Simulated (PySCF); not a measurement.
# UM06-2X/6-31G(d) (spherical functions) run of HS (SMILES [SH])

What is the energy change on altering one bond length of HS at UM06-2X/6-31G* (spherical functions)? Input form: a Python script.

Program for the calculation: PySCF 2.14.0.

11 further runs of the same task are left out: 11 set aside as unsound or not needed.

**Experimental background.**

HS is a diatomic radical with a single S–H σ bond and an unpaired electron in a π orbital that is essentially a sulfur 3p lone-pair orbital. All values here are taken from reference works.

The ground-state bond length is 1.341 Å [9], in line with the usual equilibrium distance. The harmonic frequency of the same state is 2697.0 cm⁻¹ [9]; this is an older value, and later measurements run from about the same figure to some 15 cm⁻¹ above it. The bond dissociation energy D₀ is given as 3.53 eV [8], which is low against the usual value of about 3.6 eV. As a D₀, it is smaller than the well depth of a calculated potential curve by the zero-point energy, about 0.17 eV.

The bond is only weakly polar, with a dipole moment of 0.758 D [7].

Removing an electron from the π shell takes 10.4219 ± 0.0004 eV [4]. Adding one fills that shell and gives closed-shell HS⁻; the electron affinity is listed as 2.319 ± 0.01 eV [5] and as 2.314 eV [6], a difference that lies within the uncertainty of the first.

For the gas-phase enthalpy of formation, the values are 143.0 ± 0.8 kJ/mol at 298 K [3], 138.5 ± 8 kJ/mol at 298 K [2] and 145 ± 20 kJ/mol [1]. They span 6.5 kJ/mol and agree within their uncertainties, the first being much the most tightly bounded.

Sources

[1] a printed reference work, on thermochemical and electrochemical data tables
[2] a printed reference work, on heats of formation of free radicals
[3] a printed reference work, on enthalpies of formation of free radicals
[4] a printed reference work, on ionisation energies of gas-phase atoms and small molecules
[5] a printed reference work, on electron affinities from negative-ion charge transfer reactions
[6] a printed reference work, on electron affinities and ionization of atoms and molecules
[7] a printed reference work, on electric dipole moments of small molecules
[8] a printed reference work, on spectroscopic constants of diatomic molecules
[9] a printed reference work, on ab initio calculations of small molecule properties

This is context; the session makes no direct comparison.

**1. The molecule**

HS has 2 atoms, charge 0, and is taken as a doublet. SMILES: `[SH]`. The coordinates come from a GFN2-xTB relaxation.

Bond lengths: S1–H2 1.330 Å.

**2. A single-point energy at UM06-2X/6-31G(d) (spherical functions)**

run.py reads:

```python
# [SH]
from pyscf import gto, dft

system = gto.M(
    atom='''
S      1.073383    -0.350865     0.551970
H     -1.073383     0.350865    -0.551970
''',
    spin=1,
    max_memory=1860,
    unit='bohr',
    verbose=3,
    basis='6-31g*',
)

myscf = dft.UKS(system, xc='m06-2x')
myscf.grids.level = 5
myscf.conv_tol = 1e-10
myscf.kernel()
if not myscf.converged:
    myscf = myscf.newton().run(myscf.mo_coeff, myscf.mo_occ)

e_tot = myscf.e_tot
print('E = %.10f Eh' % e_tot)
```

Started as:

```bash
OMP_NUM_THREADS=1 python run.py
```

Log:

```text
converged SCF energy = -398.690980883653  <S^2> = 0.75265242  2S+1 = 2.0026507
E = -398.6909808837 Eh
```

Wall time 2.8 s (1 thread of Arm Neoverse V1, shared host); peak memory 0.19 GiB.

**3. The distorted shape, same level**

run.py reads:

```python
from pyscf import gto, dft

system = gto.M(
    atom='''
S      2.146844    -0.701755     1.103980
H     -1.073383     0.350865    -0.551970
''',
    spin=1,
    verbose=4,
    max_memory=1860,
    unit='bohr',
    basis='6-31g*',
)

myscf = dft.UKS(system)
myscf.xc = 'm06-2x'
myscf.grids.level = 5
myscf.conv_tol = 1e-10
myscf.kernel()
if not myscf.converged:
    myscf = myscf.newton().run(myscf.mo_coeff, myscf.mo_occ)

e_final = myscf.e_tot
print(f'total energy: {e_final:.8f} hartree')
```

Started as:

```bash
OMP_NUM_THREADS=1 python run.py
```

Log:

```text
PySCF version 2.14.0

[INPUT] num. atoms = 2
[INPUT] num. electrons = 17
[INPUT] charge = 0
[INPUT] spin (= nelec alpha-beta = 2S) = 1
[INPUT] symmetry False subgroup None
[INPUT] Mole.unit = bohr
[INPUT] Symbol           X                Y                Z      unit          X                Y                Z       unit  Magmom
[INPUT]  1 S      1.136060920200  -0.371352753649   0.584201057311 AA    2.146844000000  -0.701755000000   1.103980000000 Bohr   0.0
[INPUT]  2 H     -0.568009822189   0.185669762109  -0.292089945112 AA   -1.073383000000   0.350865000000  -0.551970000000 Bohr   0.0

nuclear repulsion = 4.24296603587786
number of shells = 10
number of NR pGTOs = 55
number of NR cGTOs = 20
basis = 6-31g*
ecp = {}

******** <class 'pyscf.dft.uks.UKS'> ********
method = UKS
initial guess = minao
damping factor = 0
level_shift factor = 0
DIIS = <class 'pyscf.scf.diis.CDIIS'>
diis_start_cycle = 1
diis_space = 8
diis_damp = 0
SCF conv_tol = 1e-10
SCF conv_tol_grad = None
SCF max_cycles = 50
direct_scf = True
direct_scf_tol = 1e-13
number electrons alpha = 9  beta = 8
XC library pyscf.dft.libxc version 7.0.0
    S. Lehtola, C. Steigemann, M. J.T. Oliveira, and M. A.L. Marques.,  SoftwareX 7, 1–5 (2018)
XC functionals = m06-2x
    Y. Zhao and D. G. Truhlar.,  Theor. Chem. Acc. 120, 215 (2008)
    Y. Zhao and D. G. Truhlar.,  Theor. Chem. Acc. 120, 215 (2008)
radial grids:
    Treutler-Ahlrichs [JCP 102, 346 (1995); DOI:10.1063/1.469408] (M4) radial grids

becke partition: Becke, JCP 88, 2547 (1988); DOI:10.1063/1.454033
pruning grids: <function nwchem_prune>
grids dens level: 5
symmetrized grids: False
atomic radii adjust function: <function treutler_atomic_radii_adjust>
small_rho_cutoff = 0
Set gradient conv threshold to 1e-05
tot grids = 66592
init E= -398.349165977338
[... the frontier-level lines of each cycle are left out ...]



cycle= 1 E= -398.588731580898  delta_E= -0.24  |g|= 0.126  |ddm|= 0.864
cycle= 2 E= -398.594236137922  delta_E= -0.0055  |g|= 0.138  |ddm|= 0.387
cycle= 3 E= -398.612248120297  delta_E= -0.018  |g|= 0.011  |ddm|= 0.199
cycle= 4 E= -398.612510666746  delta_E= -0.000263  |g|= 0.00584  |ddm|= 0.0266
cycle= 5 E= -398.612643653605  delta_E= -0.000133  |g|= 0.00457  |ddm|= 0.0167
cycle= 6 E= -398.612789946777  delta_E= -0.000146  |g|= 0.00381  |ddm|= 0.0208
cycle= 7 E= -398.613110254216  delta_E= -0.00032  |g|= 0.00128  |ddm|= 0.0777
cycle= 8 E= -398.613131940646  delta_E= -2.17e-05  |g|= 0.000161  |ddm|= 0.0229
cycle= 9 E= -398.613132091545  delta_E= -1.51e-07  |g|= 2.74e-05  |ddm|= 0.00173
cycle= 10 E= -398.613132094247  delta_E= -2.7e-09  |g|= 4.02e-06  |ddm|= 0.000234
cycle= 11 E= -398.613132094275  delta_E= -2.8e-11  |g|= 8.04e-07  |ddm|= 1.09e-05
Extra cycle  E= -398.613132094277  delta_E= -2.56e-12  |g|= 5.5e-07  |ddm|= 2.71e-06
converged SCF energy = -398.613132094277  <S^2> = 0.80554374  2S+1 = 2.0547932
total energy: -398.61313209 hartree
```

It took 3.3 s on 1 thread of Arm Neoverse V1, shared host; peak memory 0.19 GiB.

**4. Summary of results**

Level: UM06-2X/6-31G* (spherical functions).

| quantity | value |
| --- | --- |
| first shape: total energy | -398.69098 Eh |
| first shape: dipole moment | 1.10 D |
| first shape: HOMO energy (highest over α and β) | -8.45 eV |
| first shape: LUMO energy (lowest over α and β) | -3.47 eV |
| first shape: ⟨S²⟩ | 0.753 |
| distorted shape: total energy | -398.61313 Eh |
| distorted shape: dipole moment | 0.80 D |
| distorted shape: HOMO energy (highest over α and β) | -8.42 eV |
| distorted shape: LUMO energy (lowest over α and β) | -3.46 eV |
| distorted shape: ⟨S²⟩ | 0.806 |
| energy change with the S1–H2 bond stretched from 1.330 to 1.995 Å | 2.118 eV |

In words: With the S1–H2 bond stretched from 1.330 to 1.995 Å the energy rises by 2.12 eV (49 kcal/mol). The first shape isn't relaxed at this level, so the change isn't measured from a minimum.
